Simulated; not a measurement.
# CdTe: band edges up the ladder, part 4 of 4

How do gap and band edges of CdTe move from rung to rung, and at what price?

DFT PBEsol, scalar-relativistic, plane waves, PAW. Earlier steps stand in the parts before. Steps at another level of theory say so in their titles or inputs.

## 8. The run at Hartree-Fock

File input.yaml:

```yaml
crystal:
  lattice:
    - [0.0, 3.2446712968, 3.2446712968]
    - [3.2446712968, 0.0, 3.2446712968]
    - [3.2446712968, 3.2446712968, 0.0]
  atoms:
    - { symbol: Cd, position: [0.0, 0.0, 0.0] }
    - { symbol: Te, position: [0.25, 0.25, 0.25] }
basis:
  ecutwfc: 420
kpoints:
  mp_grid: { grid: [4, 4, 4] }
  band_path:
    path:
      - [0.0, 0.0, 0.0]
      - [-0.5, -0.5, 0.0]
      - [-0.375, -0.375, 0.25]
      - [-0.375, 0.0, 0.375]
      - [0.0, 0.0, 0.5]
      - [-0.5, -0.25, 0.25]
    npoints: 1
hamiltonian:
  xc: hf
scf:
  occupations: { method: fixed }
  n_extra_bands: 4
output:
  eigenvalues: true
```

The run is started by

```
dft run input.yaml --threads 2 --pin off --max-ram 5120MiB --backend cpu --events-out ev --progress --plain --runs-dir out
```

Output:

```text
Warning: RAYON_NUM_THREADS=2 ignored (pool sized by the plan → 2); use --threads N
scf.n_extra_bands = 4 over 18 filled bands (N_el = 36.0): the run solves 22 bands
Engine: dft, x86_64-unknown-linux-gnu
Pseudopotentials: kind: paw
Pseudopotential: Cd, paw, valence charge 20, recommended cutoff 420 eV (normal), Cd.paw
Pseudopotential: Te, paw, valence charge 16, recommended cutoff 420 eV (normal), Te.paw
Functional definition: HF
  exchange = exact_x
  correlation = 0
davidson cushion auto → on  (no smearing: the cushion is to keep the highest requested band from converging to the state above it; pin scf.eigensolver.cushion to override)
Crystal: 2 atoms, lattice volume = 68.319 Å³
Basis set: ecut = 420 eV, 1363 PW (Γ)
Bands: 22, of which v1, the nominal top of the filled ones, is band 18 counted from 1 (17 counted from 0)
Symmetry: 24 space group operations
Space group: F-43m (ITA 216), of the structure as read, at distance tolerance 4.1e-5 Å
k-points: 8 of 64 (time reversal used)
Non-local potential: Cd, projectors of the file, l = 0: 3, l = 1: 2, l = 2: 2, l = 3: 1
Non-local potential: Te, projectors of the file, l = 0: 2, l = 1: 2, l = 2: 2, l = 3: 2
PAW form: soft (Blöchl's): semilocal exchange-correlation on the pseudo side does not see the compensation charge
PAW frozen core: Cd, regenerated for the run's functional, and the local potential with it (the file was generated under x = pbe(κ = 0.804, μ = 0.2195149727645171), c = pbe(β = 0.06672455060314922))
PAW frozen core: Te, regenerated for the run's functional, and the local potential with it (the file was generated under x = pbe(κ = 0.804, μ = 0.2195149727645171), c = pbe(β = 0.06672455060314922))
PAW one-centre angular grid: Cd, 590 points (default); XC on 64 Gauss nodes
PAW one-centre angular grid: Te, 590 points (default); XC on 64 Gauss nodes
Initial density: superposition of atomic densities (neutral atoms: chi_scale 0, normalization atom), corrected by the library's trained network
Initial wavefunctions: pseudopotential atomic-orbital guess
Functional: x = pbe(κ = 0.804, μ = 0.2195149727645171), c = none, warm-up for x = 0 pbe(κ = 0.804, μ = 0.2195149727645171) + 1 exact, c = none
SCF iter   1: F=—  HF=-15088.854099 eV  |F-HF|=—  |Δ(HF+E_count)|=         —  Δρ=1.04e-2  dr2=5.21e-2  ethr=1.77e-3  ⟨swp⟩=8.0  Hψ=803  notcnv=0
preconditioner: auto → none  [insulator: Δε(μ)=0.693 eV  Ē_g=11.172 eV  n_scr=14 (ndim 8)  ℏωp=19.1 eV  f_vac=0.191]
iter 2 solved again at ethr=1.39e-5 eV; its pass at ethr=1.45e-4 eV (dr2=5.01e-3 eV) is discarded
SCF iter   2: F=—  HF=-15088.835107 eV  |F-HF|=—  |Δ(HF+E_count)|=   1.90e-2  Δρ=2.78e-3  dr2=5.02e-3  ethr=1.39e-5  ⟨swp⟩=2.1  Hψ=930  notcnv=0
SCF iter   3: F=—  HF=-15088.833433 eV  |F-HF|=—  |Δ(HF+E_count)|=   1.67e-3  Δρ=6.21e-4  dr2=1.35e-4  ethr=1.39e-5  ⟨swp⟩=3.1  Hψ=481  notcnv=0
SCF iter   4: F=-15088.833495 eV  HF=-15088.833476 eV  |F-HF|=1.91e-5  |Δ(HF+E_count)|=   4.31e-5  Δρ=2.64e-4  dr2=2.33e-5  ethr=3.74e-7  ⟨swp⟩=3.0  Hψ=441  notcnv=0
SCF 1 stopped early in 4 iterations: F = -15088.833495 eV  dr2 = 2.33e-5
Initial density: handed on by an earlier stage of this run
Initial wavefunctions: those handed on with the density
Functional: x = 0 pbe(κ = 0.804, μ = 0.2195149727645171) + 1 exact, c = none
Frozen-core exchange: fock
SCF iter   1: F=—  HF=-15116.539298 eV  |F-HF|=—  |Δ(HF+E_count)|=         —  Δρ=1.38e-2  dr2=8.14e-2  ethr=6.47e-7  ⟨swp⟩=7.5  Hψ=948  notcnv=0
preconditioner: auto → none  [insulator: Δε(μ)=6.378 eV  Ē_g=21.593 eV  n_scr=14 (ndim 8)  ℏωp=19.1 eV  f_vac=0.192]
SCF iter   2: F=—  HF=-15116.496260 eV  |F-HF|=—  |Δ(HF+E_count)|=   4.30e-2  Δρ=5.43e-3  dr2=1.13e-1  ethr=6.47e-7  ⟨swp⟩=4.0  Hψ=695  notcnv=0
SCF iter   3: F=—  HF=-15116.830162 eV  |F-HF|=—  |Δ(HF+E_count)|=   3.34e-1  Δρ=6.27e-3  dr2=3.98e-2  ethr=6.47e-7  ⟨swp⟩=5.0  Hψ=824  notcnv=0
SCF iter   4: F=—  HF=-15116.874811 eV  |F-HF|=—  |Δ(HF+E_count)|=   4.46e-2  Δρ=3.52e-3  dr2=1.03e-2  ethr=6.47e-7  ⟨swp⟩=4.8  Hψ=715  notcnv=0
SCF iter   5: F=-15116.878948 eV  HF=-15116.879401 eV  |F-HF|=4.53e-4  |Δ(HF+E_count)|=   4.59e-3  Δρ=8.90e-4  dr2=6.28e-4  ethr=6.47e-7  ⟨swp⟩=4.4  Hψ=708  notcnv=0
SCF 2 stopped early in 5 iterations: F = -15116.878948 eV  dr2 = 6.28e-4
hybrid outer 1: dexx = +6.646e-1 eV, tail = 1.71e-2 eV
Frozen-core exchange: fock
SCF iter   1: F=—  HF=-15116.888712 eV  |F-HF|=—  |Δ(HF+E_count)|=         —  Δρ=1.12e-3  dr2=4.06e-4  ethr=2.38e-4  ⟨swp⟩=2.8  Hψ=399  notcnv=0
preconditioner: auto → none  [insulator: Δε(μ)=7.465 eV  Ē_g=21.621 eV  n_scr=14 (ndim 8)  ℏωp=19.1 eV  f_vac=0.193]
iter 2 solved again at ethr=8.94e-8 eV; its pass at ethr=9.51e-7 eV (dr2=3.22e-5 eV) is discarded
SCF iter   2: F=—  HF=-15116.888930 eV  |F-HF|=—  |Δ(HF+E_count)|=   2.18e-4  Δρ=2.78e-4  dr2=5.46e-5  ethr=8.94e-8  ⟨swp⟩=2.0  Hψ=1024  notcnv=0
SCF iter   3: F=—  HF=-15116.889002 eV  |F-HF|=—  |Δ(HF+E_count)|=   7.21e-5  Δρ=1.84e-4  dr2=3.02e-5  ethr=8.94e-8  ⟨swp⟩=3.5  Hψ=529  notcnv=0  defer=1
SCF iter   4: F=—  HF=-15116.888990 eV  |F-HF|=—  |Δ(HF+E_count)|=   1.25e-5  Δρ=1.03e-4  dr2=6.31e-6  ethr=7.32e-8  ⟨swp⟩=4.1  Hψ=509  notcnv=0
SCF iter   5: F=-15116.888986 eV  HF=-15116.888987 eV  |F-HF|=1.09e-6  |Δ(HF+E_count)|=   2.94e-6  Δρ=4.23e-5  dr2=1.14e-6  ethr=1.46e-8  ⟨swp⟩=3.1  Hψ=406  notcnv=0  defer=1
SCF 3 stopped early in 5 iterations: F = -15116.888986 eV  dr2 = 1.14e-6
hybrid outer 2: dexx = +4.542e-4 eV, tail = 9.63e-5 eV, Δε = 7.89e-2 eV (about 1.14e-2 eV left of the loop's levels)
Frozen-core exchange: fock
SCF iter   1: F=—  HF=-15116.889095 eV  |F-HF|=—  |Δ(HF+E_count)|=         —  Δρ=6.76e-5  dr2=2.01e-6  ethr=1.34e-6  ⟨swp⟩=3.0  Hψ=403  notcnv=0
preconditioner: auto → none  [insulator: Δε(μ)=7.456 eV  Ē_g=21.624 eV  n_scr=14 (ndim 8)  ℏωp=19.1 eV  f_vac=0.193]
SCF iter   2: F=—  HF=-15116.889099 eV  |F-HF|=—  |Δ(HF+E_count)|=   4.46e-6  Δρ=5.33e-5  dr2=1.07e-6  ethr=3.25e-9  ⟨swp⟩=4.2  Hψ=623  notcnv=0
SCF iter   3: F=-15116.889099 eV  HF=-15116.889099 eV  |F-HF|=2.64e-7  |Δ(HF+E_count)|=   1.06e-7  Δρ=2.05e-5  dr2=3.90e-7  ethr=2.36e-9  ⟨swp⟩=3.9  Hψ=540  notcnv=0
SCF 4 stopped early in 3 iterations: F = -15116.889099 eV  dr2 = 3.90e-7
hybrid outer 3: dexx = +8.022e-6 eV, tail = 1.45e-6 eV, Δε = 7.60e-3 eV (about 1.76e-3 eV left of the loop's levels)
Frozen-core exchange: fock
SCF iter   1: F=—  HF=-15116.889100 eV  |F-HF|=—  |Δ(HF+E_count)|=         —  Δρ=7.93e-6  dr2=3.43e-8  ethr=2.01e-8  ⟨swp⟩=2.5  Hψ=396  notcnv=0
preconditioner: auto → none  [insulator: Δε(μ)=7.458 eV  Ē_g=21.624 eV  n_scr=14 (ndim 8)  ℏωp=19.1 eV  f_vac=0.193]
SCF iter   2: F=-15116.889100 eV  HF=-15116.889100 eV  |F-HF|=6.41e-9  |Δ(HF+E_count)|=   3.47e-8  Δρ=2.99e-6  dr2=1.40e-8  ethr=5.45e-11  ⟨swp⟩=4.2  Hψ=644  notcnv=0
SCF 5 converged in 2 iterations: F = -15116.889100 eV  dr2 = 1.40e-8
hybrid outer 4: dexx = +7.020e-8 eV, tail = 3.70e-8 eV, Δε = 1.78e-3 eV (about 5.78e-4 eV left of the loop's levels)
the search or the solves at the SCF's close seem to have found levels that the self-consistency loop had missed (the run counts 1). By its estimate they hold under 1e-12 electrons; where the run keeps them, the occupations were computed again with them
NSCF: frozen V_eff on 6 k-points
hybrid SCF converged: 4 outer / 15 inner (+4 warm-up), last move |dexx| = 7.02e-8 eV, tail = 3.70e-8 eV
Stability not checked: this state was not tested for a lower state beside it, because the functional holds exact exchange (a hybrid, or Hartree-Fock), whose exchange loop this test does not read (fock_operator; see scf.lower_state_search)
Free energy (F): -15116.889100 eV
Frozen-core exchange: fock
Harris-Foulkes:  -15116.889100 eV  (|F-HF|=6.41e-9)
Internal energy: -15116.889100 eV  (E = F + TS)
E sigma→0 (E₀):  -15116.889100 eV
Fermi energy:    5.224041 eV
--- Per-component energies (eV) ---
  E_band       = -1158.318768
  E_kinetic    = 689.943862
  E_local      = -5420.368327  (includes V_loc(G=0)·N_el)
  E_nonlocal   = -290.636877
  E_hartree    = 2746.330743
  E_xc         = 0.000000
  E_vxc        = 0.000000  (∫ρ·V_xc dr)
  E_exx        = -596.032696  (= α·E_x^exact, valence–valence)
  E_paw        = -8337.157435  (= ΣΔE_a)
  E_vpaw       = -437.855863  (= ΣTr[D̂ρ^β])
  E_aug_tail   = -0.000187  (compensation charges beyond the density's cutoff)
  E_ewald      = -3906.392214
  E_core_change = -2.575969  (= ΣΔE_core)
  E_smearing   = -0.000000  (= −TS)
  E_closure    = -0.000000  (closes the sum)
  Σ components = -15116.889100   (vs F -15116.889100, Δ=0.00e0)
--- Band table (eV; the first three rows and the last of 8) ---
  k-point 0: bands = ["-117.7251", "-73.4858", "-73.4858", "-73.4858", "-39.5451", "-39.5451", "-39.5451", "-39.5309", "-39.5309", "-9.9458", "-8.5772", "-8.5772", "-8.5772", "-8.2893", "-8.2893", "5.2240", "5.2240", "5.2240", "12.6814", "16.3659", "16.3659", "16.3659"]
  k-point 1: bands = ["-117.7247", "-73.4857", "-73.4857", "-73.4852", "-39.5450", "-39.5450", "-39.5449", "-39.5306", "-39.5306", "-9.8711", "-8.5425", "-8.5425", "-8.2915", "-8.2915", "-8.0761", "1.9893", "4.6977", "4.6977", "13.8196", "17.0176", "17.0176", "17.2301"]
  k-point 2: bands = ["-117.7250", "-73.4856", "-73.4856", "-73.4848", "-39.5450", "-39.5450", "-39.5447", "-39.5302", "-39.5302", "-9.8435", "-8.5133", "-8.5133", "-8.2880", "-8.2880", "-7.2886", "-0.4668", "4.2354", "4.2354", "13.5487", "16.8806", "16.8806", "18.7257"]
  k-point 7: bands = ["-117.7249", "-73.4855", "-73.4853", "-73.4848", "-39.5452", "-39.5448", "-39.5446", "-39.5302", "-39.5299", "-9.8281", "-8.4630", "-8.4450", "-8.3223", "-8.2911", "-6.8236", "0.0621", "2.1486", "2.4817", "15.8475", "16.6655", "17.6788", "17.8813"]
```

It took 82 s on 2 threads of AMD EPYC (Zen 3), shared host; peak memory 1 GiB.

Levels at named points, in eV from the top of the last band filled by count:

```csv
point,band 16,band 17,band 18,band 19,band 20,band 21
Γ,0.00,0.00,0.00,7.46,11.14,11.14
X,-5.46,-2.42,-2.42,8.31,8.91,16.41
U,-5.22,-3.34,-1.99,8.97,11.12,14.35
K,-5.22,-3.34,-1.99,8.97,11.12,14.35
L,-5.69,-0.99,-0.99,8.32,11.66,11.66
W,-5.16,-3.08,-2.74,10.62,11.44,12.45
```

## 9. The ladder

```csv
level,k mesh,gap (eV),least direct gap (eV),top at,bottom at,CPU time (s)
"PBEsol, 250 eV and coarse mesh",4×4×4,0.62,0.62,Γ,Γ,3.3
LDA,8×8×8,0.50,0.50,Γ,Γ,13
PBE0,4×4×4,2.28,2.28,Γ,Γ,110
Hartree-Fock,4×4×4,7.46,7.46,Γ,Γ,140
```

Gaps are by band count over the mesh and the named points; a gap of 0 means that the bands overlap or touch.

## 10. Results

This closing draws on all 4 parts. Changes of volume or cell count from the first structure of part 1.

| quantity | value |
| --- | --- |
| relaxed cell (conventional) | a = 6.489 Å, b = 6.489 Å, c = 6.489 Å, α = 90.00°, β = 90.00°, γ = 90.00° |
| space group (0.01 Å) | F-43m (No. 216) |
| volume | 34.16 Å³/atom |
| formation energy (elements from runs with the same settings, not shown) | -0.39 eV/atom |
| gap, LDA | 0.50 eV, direct |
| gap, PBE0 | 2.28 eV, direct |
| gap, Hartree-Fock | 7.46 eV, direct |

What this shows: The cell grew by 3.8 % in volume on relaxing. Against the measured lattice constant a of CdTe, 6.482 Å (quoted in “Electronic structure, structural and optical properties of thermally evaporated CdTe thin films”, 2006, arxiv:cond-mat/0608141), the calculated 6.489 Å is off by +0.1 %. 2 values of this kind are on record in papers (6.482 to 6.486 Å); this one was drawn at random among those near their median. That is the cell relaxed with PBEsol, without thermal expansion or zero-point motion. The gap runs from 0.50 eV (LDA) to 7.46 eV (Hartree-Fock). Hartree-Fock took about 11 times the CPU time of LDA, on unlike meshes where the table says so. Hartree-Fock has no screening, so it overshoots gaps by far. The cheap run is there to show what low settings cost; its numbers aren't properties. A measured gap of CdTe is 1.592 eV (an exciton energy, a little under the gap; 0 K; “Photoluminescence characteristics of Cd1-xMnxTe single crystals grown by the vertical Bridgman method”, 2012, pmc:3275455); the calculated 2.28 eV misses it by +0.69 eV. That is PBE0, the nearest rung, at the geometry relaxed with PBEsol, without temperature or excitons. These runs have no spin-orbit coupling; with Te it would split and shift bands. In some runs cutoff or mesh lie under the advised values, so their numbers carry a basis error.
